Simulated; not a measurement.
**SO (triplet): geometry at several levels**

The task, for SO (triplet): geometry at several levels. Spin multiplicity 3.

Program: an electronic-structure code. Level of theory: the levels named in each step. These are calculated values, not measurements.

**Experimental background.**

Sulphur monoxide is a diatomic radical with a X ³Σ⁻ ground state. The ground-state values below come from millimetre-wave to terahertz rotational spectroscopy of the gas at room temperature, the radical being made in a DC discharge [1]. Their uncertainties are one standard deviation.

The rotational constant B of the ground vibrational level is 21523.55568 ± 0.00026 MHz for ³²S¹⁶O, 21102.73094 ± 0.00043 MHz for ³⁴S¹⁶O, 20677.80826 ± 0.00076 MHz for ³²S¹⁷O and 19929.27860 ± 0.00042 MHz for ³²S¹⁸O [1]. Zero-point vibration places B for the main species roughly 0.4% below the equilibrium constant, a difference far larger than the experimental error.

The electron spin-spin constant λ, equal to half the zero-field splitting parameter D, is 158254.386 ± 0.008 MHz (about 5.3 cm⁻¹) in ³²S¹⁶O and 158236.11 ± 0.04 MHz in ³²S¹⁸O [1]. For ¹⁷O in ³²S¹⁷O, the hyperfine structure gives a Fermi contact constant b_F of −39.784 ± 0.017 MHz, a dipolar constant c of 95.359 ± 0.030 MHz and a quadrupole coupling eQq of −3.737 ± 0.078 MHz [1].

Excited states of ³²S¹⁶O were measured by Fourier-transform ultraviolet absorption in a microwave discharge seeded with SO₂ [2]. The term energies of single vibrational levels, counted from the minimum of the ground-state potential, are 39491.262 ± 0.027 cm⁻¹ for A ³Π (v=2), 44954.26 ± 0.16 cm⁻¹ for B ³Σ⁻ (v=5) and 45420.583 ± 0.079 cm⁻¹ for C ³Π (v=1) [2]. They are therefore neither equilibrium term energies nor transition energies from the lowest level. The rotational constants of the same levels are 0.56824 ± 0.00010, 0.4738 ± 0.0005 and 0.56302 ± 0.00024 cm⁻¹ respectively [2].

The spin-orbit constant is 155.416 ± 0.016 cm⁻¹ in A (v=2) and −181.858 ± 0.092 cm⁻¹ in C (v=1), while λ is 3.051 ± 0.012 cm⁻¹ in B (v=8) [2]. The constants given for the B and C levels are deperturbed: the effect of interactions between levels has been removed through a model [2].

Morse potentials give equilibrium bond lengths of 1.77526 ± 0.00005 Å for the B state, valid up to v=14, and 1.65708 ± 0.00006 Å for the C state, valid up to v=4 [2]. Both lengths depend on the assumed form of the curve.

A further absorption band has been tentatively assigned to a ¹Π upper state. Under that assumption the state has an equilibrium term energy of 55397 ± 5 cm⁻¹, a harmonic wavenumber of 1321 ± 5 cm⁻¹ and an equilibrium rotational constant of 0.766 ± 0.010 cm⁻¹ [2]. These three constants stand or fall with the assignment.

Sources

[1] "Rare isotopic species of sulphur monoxide: the rotational spectrum in the THz region" (2015, arXiv:1509.06566)
[2] "Ultraviolet photoabsorption in the $B\,{}^3{\Sigma}^- - X\,{}^3{\Sigma}^-$ and $C\,{}^3{\Pi} - X\,{}^3{\Sigma}^-$ band systems of SO sulphur isotopologues" (2023, arXiv:2301.05230)

Compared below:

From a printed reference work, textbook, for the gas of OS: dipole moment 1.55 D.

The runs below are set against these values where they give the same quantity.

## 1. The structure to begin with

Bond lengths: O1–S2 1.467 Å.

Structure file:

```xyz
2

O     0.0000    0.0000    0.0000
S     0.0000    0.0000    1.4672
```

## 2. A rough first relaxation, PBE-D4/def2-SVP

This run stands in another session on the same molecule. It ended at:

```xyz
2

O     0.0000    0.0000   -0.0309
S     0.0000    0.0000    1.4981
```

## 3. Relaxation, PBE0-D4/def2-TZVPP

This run stands in another session on the same molecule. It ended at:

```xyz
2

O     0.0000    0.0000   -0.0061
S     0.0000    0.0000    1.4733
```

## 4. Relaxation, CCSD(T)/cc-pV(T+d)Z

input.yaml

```yaml
crystal:
  periodic: [false, false, false]
  atoms:
    - { symbol: O, position_ang: [0.0, 0.0, -0.00606285] }
    - { symbol: S, position_ang: [0.0, 0.0, 1.47331285] }
magnetization:
  spin_polarized: true
  initial_magnetization: 2
basis:
  gaussian: { orbitals: "cc-pV(T+d)Z.json" }
correlation:
  method: ccsd_t
scf:
  omitted_lower_state_checks: [cluster_reference]
relax:
  f_tol: 0.002
  max_steps: 40
```

Launch:

```console
$ dft run input.yaml --threads 2 --pin off --max-ram 5120MiB --backend cpu --events-out ev --progress --plain --runs-dir out
```

What it wrote:

```text
Warning: RAYON_NUM_THREADS=2 ignored (pool sized by the plan → 2); use --threads N
The last accepted step is kept in <dir> (removed where the run ends without a failure and the disk answers)
Engine: dft, x86_64-unknown-linux-gnu
Functional definition: HF
  exchange = exact_x
  correlation = 0
these checks for a lower state are left out or cut short: cluster_reference
474 factors; integrals over basis functions are off by at most 4.1e-4 eV
mean field evaluation 1: about -12853.2690 eV, gradient 1.9e1 eV
mean field evaluation 2: about -12853.2696 eV, gradient 1.9e1 eV
mean field evaluation 4: about -12854.8186 eV, gradient 2.6e0 eV
mean field evaluation 8: about -12854.8793 eV, gradient 9.1e-2 eV
mean field evaluation 16: about -12854.5160 eV, gradient 2.4e0 eV
mean field -12854.87955210 eV, -472.4081101895 hartree, gradient 2.8e-6 eV, S^2 2.053303; 2 other end points of the search recorded, 0 dependent functions left out
6 core orbitals not correlated: weight in the atoms' cores, before any rotation towards them, 1.000 or more for the frozen orbitals, at most 0.000 for the correlated occupied ones
reference -12854.87955210 eV, -472.4081101895 hartree; 7, 5 occupied and 56, 58 virtual orbitals, 474 factors
second order -10.19690494 eV of doubles, -0.00000000 eV of singles
cycle   1  -10.12729286 eV  change    7.0e-2 eV  update   9.0e-2
cycle   2  -10.48451295 eV  change   -3.6e-1 eV  update   2.9e-2
cycle   3  -10.56959002 eV  change   -8.5e-2 eV  update   1.5e-2
cycle   4  -10.56402782 eV  change    5.6e-3 eV  update   3.7e-3
cycle   5  -10.56433754 eV  change   -3.1e-4 eV  update   1.6e-3
cycle   6  -10.56426933 eV  change    6.8e-5 eV  update   5.3e-4
cycle   7  -10.56432387 eV  change   -5.5e-5 eV  update   1.9e-4
cycle   8  -10.56439328 eV  change   -6.9e-5 eV  update   5.7e-5
cycle   9  -10.56437939 eV  change    1.4e-5 eV  update   1.3e-5
cycle  10  -10.56437425 eV  change    5.1e-6 eV  update   4.0e-6
cycle  11  -10.56437728 eV  change   -3.0e-6 eV  update   1.4e-6
cycle  12  -10.56437675 eV  change    5.3e-7 eV  update   6.0e-7
perturbative correction -0.49862246 eV, -0.0183240373 hartree
the calculation of the forces begins
relax step   1: F+E_penalty+E_count = -12865.94255131 eV  Δ(F+E_penalty+E_count) = +0.000e0 eV  max|allowed force component| = 6.239e-1 eV/Å  Δτ_max = 0.0000 Å  (75 SCF iters, accepted)
these checks for a lower state are left out or cut short: starts, cluster_reference, orbital_swaps, neighbouring_geometries, increment
474 factors; integrals over basis functions are off by at most 4.3e-4 eV
mean field evaluation 32: about -12854.8671 eV, gradient 1.8e-6 eV
mean field -12854.86709960 eV, -472.4076525683 hartree, gradient 1.8e-6 eV, S^2 2.053860; 0 other end points of the search recorded, 0 dependent functions left out
6 core orbitals not correlated: weight in the atoms' cores, before any rotation towards them, 1.000 or more for the frozen orbitals, at most 0.000 for the correlated occupied ones
reference -12854.86709960 eV, -472.4076525683 hartree; 7, 5 occupied and 56, 58 virtual orbitals, 474 factors
second order -10.21180220 eV of doubles, -0.00000000 eV of singles
cycle   1  -10.13554916 eV  change    7.6e-2 eV  update   9.1e-2
cycle   2  -10.49561036 eV  change   -3.6e-1 eV  update   2.9e-2
cycle   3  -10.58149974 eV  change   -8.6e-2 eV  update   1.5e-2
cycle   4  -10.57599521 eV  change    5.5e-3 eV  update   3.7e-3
cycle   5  -10.57631198 eV  change   -3.2e-4 eV  update   1.6e-3
cycle   6  -10.57624350 eV  change    6.8e-5 eV  update   5.4e-4
cycle   7  -10.57630131 eV  change   -5.8e-5 eV  update   1.9e-4
cycle   8  -10.57637329 eV  change   -7.2e-5 eV  update   5.8e-5
cycle   9  -10.57635946 eV  change    1.4e-5 eV  update   1.4e-5
cycle  10  -10.57635386 eV  change    5.6e-6 eV  update   4.4e-6
cycle  11  -10.57635723 eV  change   -3.4e-6 eV  update   1.6e-6
cycle  12  -10.57635679 eV  change    4.4e-7 eV  update   7.4e-7
cycle  13  -10.57635756 eV  change   -7.7e-7 eV  update   3.2e-7
perturbative correction -0.50152230 eV, -0.0184306047 hartree
the calculation of the forces begins
relax step   2: F+E_penalty+E_count = -12865.94497946 eV  Δ(F+E_penalty+E_count) = -2.428e-3 eV  max|allowed force component| = 3.484e-1 eV/Å  Δτ_max = 0.0025 Å  (40 SCF iters, accepted)
these checks for a lower state are left out or cut short: starts, cluster_reference, orbital_swaps, neighbouring_geometries, increment
474 factors; integrals over basis functions are off by at most 4.4e-4 eV
mean field -12854.84921285 eV, -472.4069952425 hartree, gradient 1.8e-6 eV, S^2 2.054575; 0 other end points of the search recorded, 0 dependent functions left out
6 core orbitals not correlated: weight in the atoms' cores, before any rotation towards them, 1.000 or more for the frozen orbitals, at most 0.000 for the correlated occupied ones
reference -12854.84921285 eV, -472.4069952425 hartree; 7, 5 occupied and 56, 58 virtual orbitals, 474 factors
second order -10.23085835 eV of doubles, -0.00000000 eV of singles
cycle   1  -10.14604202 eV  change    8.5e-2 eV  update   9.1e-2
cycle   2  -10.50977812 eV  change   -3.6e-1 eV  update   2.9e-2
cycle   3  -10.59670379 eV  change   -8.7e-2 eV  update   1.5e-2
cycle   4  -10.59127801 eV  change    5.4e-3 eV  update   3.7e-3
cycle   5  -10.59160573 eV  change   -3.3e-4 eV  update   1.6e-3
cycle   6  -10.59153585 eV  change    7.0e-5 eV  update   5.5e-4
cycle   7  -10.59159830 eV  change   -6.2e-5 eV  update   2.0e-4
cycle   8  -10.59167357 eV  change   -7.5e-5 eV  update   6.0e-5
cycle   9  -10.59165983 eV  change    1.4e-5 eV  update   1.5e-5
cycle  10  -10.59165380 eV  change    6.0e-6 eV  update   5.0e-6
cycle  11  -10.59165784 eV  change   -4.0e-6 eV  update   1.9e-6
cycle  12  -10.59165688 eV  change    9.6e-7 eV  update   9.5e-7
cycle  13  -10.59165791 eV  change   -1.0e-6 eV  update   4.2e-7
perturbative correction -0.50524110 eV, -0.0185672681 hartree
the calculation of the forces begins
relax step   3: F+E_penalty+E_count = -12865.94611187 eV  Δ(F+E_penalty+E_count) = -1.132e-3 eV  max|allowed force component| = 9.404e-3 eV/Å  Δτ_max = 0.0032 Å  (40 SCF iters, accepted)
these checks for a lower state are left out or cut short: starts, cluster_reference, orbital_swaps, neighbouring_geometries, increment
474 factors; integrals over basis functions are off by at most 4.4e-4 eV
mean field -12854.84866858 eV, -472.4069752409 hartree, gradient 4.7e-6 eV, S^2 2.054596; 0 other end points of the search recorded, 0 dependent functions left out
6 core orbitals not correlated: weight in the atoms' cores, before any rotation towards them, 1.000 or more for the frozen orbitals, at most 0.000 for the correlated occupied ones
reference -12854.84866858 eV, -472.4069752409 hartree; 7, 5 occupied and 56, 58 virtual orbitals, 474 factors
second order -10.23140475 eV of doubles, -0.00000000 eV of singles
cycle   1  -10.14634173 eV  change    8.5e-2 eV  update   9.1e-2
cycle   2  -10.51018378 eV  change   -3.6e-1 eV  update   2.9e-2
cycle   3  -10.59713891 eV  change   -8.7e-2 eV  update   1.5e-2
cycle   4  -10.59171563 eV  change    5.4e-3 eV  update   3.8e-3
cycle   5  -10.59204369 eV  change   -3.3e-4 eV  update   1.6e-3
cycle   6  -10.59197395 eV  change    7.0e-5 eV  update   5.5e-4
cycle   7  -10.59203674 eV  change   -6.3e-5 eV  update   2.0e-4
cycle   8  -10.59211244 eV  change   -7.6e-5 eV  update   6.0e-5
cycle   9  -10.59209844 eV  change    1.4e-5 eV  update   1.5e-5
cycle  10  -10.59209236 eV  change    6.1e-6 eV  update   5.0e-6
cycle  11  -10.59209630 eV  change   -3.9e-6 eV  update   2.0e-6
cycle  12  -10.59209562 eV  change    6.7e-7 eV  update   9.6e-7
cycle  13  -10.59209662 eV  change   -9.9e-7 eV  update   4.0e-7
perturbative correction -0.50534800 eV, -0.0185711963 hartree
the calculation of the forces begins
relax step   4: F+E_penalty+E_count = -12865.94611319 eV  Δ(F+E_penalty+E_count) = -1.322e-6 eV  max|allowed force component| = 9.918e-5 eV/Å  Δτ_max = 0.0001 Å  (27 SCF iters, accepted)
these checks for a lower state are left out or cut short: cluster_reference
474 factors; integrals over basis functions are off by at most 4.4e-4 eV
mean field evaluation 64: about -12854.8486 eV, gradient 3.0e-2 eV
mean field -12854.84866858 eV, -472.4069752409 hartree, gradient 4.7e-6 eV, S^2 2.054596; 3 other end points of the search recorded, 0 dependent functions left out
6 core orbitals not correlated: weight in the atoms' cores, before any rotation towards them, 1.000 or more for the frozen orbitals, at most 0.000 for the correlated occupied ones
reference -12854.84866858 eV, -472.4069752409 hartree; 7, 5 occupied and 56, 58 virtual orbitals, 474 factors
second order -10.23140475 eV of doubles, -0.00000000 eV of singles
cycle   1  -10.14634173 eV  change    8.5e-2 eV  update   9.1e-2
cycle   2  -10.51018378 eV  change   -3.6e-1 eV  update   2.9e-2
cycle   3  -10.59713891 eV  change   -8.7e-2 eV  update   1.5e-2
cycle   4  -10.59171563 eV  change    5.4e-3 eV  update   3.8e-3
cycle   5  -10.59204369 eV  change   -3.3e-4 eV  update   1.6e-3
cycle   6  -10.59197395 eV  change    7.0e-5 eV  update   5.5e-4
cycle   7  -10.59203674 eV  change   -6.3e-5 eV  update   2.0e-4
cycle   8  -10.59211244 eV  change   -7.6e-5 eV  update   6.0e-5
cycle   9  -10.59209844 eV  change    1.4e-5 eV  update   1.5e-5
cycle  10  -10.59209236 eV  change    6.1e-6 eV  update   5.0e-6
cycle  11  -10.59209630 eV  change   -3.9e-6 eV  update   2.0e-6
cycle  12  -10.59209562 eV  change    6.7e-7 eV  update   9.6e-7
cycle  13  -10.59209662 eV  change   -9.9e-7 eV  update   4.0e-7
perturbative correction -0.50534800 eV, -0.0185711963 hartree
the calculation of the forces begins
Total energy: -12865.94611319 eV, -472.8147988082 hartree
Atom 0 at     0.000000    -0.000000    -0.011839 Å, force     0.000000    -0.000000     0.000099 eV/Å
Atom 1 at    -0.000000     0.000000     1.479089 Å, force    -0.000000     0.000000    -0.000099 eV/Å
Dipole moment:     0.000000    -0.000000     0.328161 e Å
Checks for a lower state left out: cluster_reference
```

Run time: 19 s. Hardware: 2 threads of Intel Xeon 6975P-C (Granite Rapids), shared host; peak memory 0.37 GiB.

Relaxation path:

```csv
step,E - E(step 1) (eV),largest force component (eV/Å)
1,0.0000,0.6239
2,-0.0024,0.3484
3,-0.0036,0.0094
4,-0.0036,0.0001
```

Step 1 is the start.

Before: Bond lengths: O1–S2 1.479 Å.

After: Bond lengths: O1–S2 1.491 Å.

## 5. The levels compared

| level | O1–S2 (Å) | rotational constants (MHz) | dipole (D) | CPU time |
| --- | --- | --- | --- | --- |
| PBE0-D4/def2-TZVPP | 1.4794 | 21660 | 1.57 | 4.4 s |
| CCSD(T)/cc-pV(T+d)Z | 1.4909 | 21325 | 1.58 | 36 s |

Constants are for the commonest isotopes at the equilibrium geometry; times are CPU times of the relaxations.

## 6. Results

| quantity | value |
| --- | --- |
| O1–S2 at CCSD(T)/cc-pV(T+d)Z | 1.491 Å |

In words: The O–S distance spreads over 0.012 Å, from PBE0-D4/def2-TZVPP (shortest) to CCSD(T)/cc-pV(T+d)Z. Measured dipole moment of OS: 1.55 D (a printed reference work, textbook). This calculation gives 1.58 D (+1.7 %). That is CCSD(T)/cc-pV(T+d)Z.
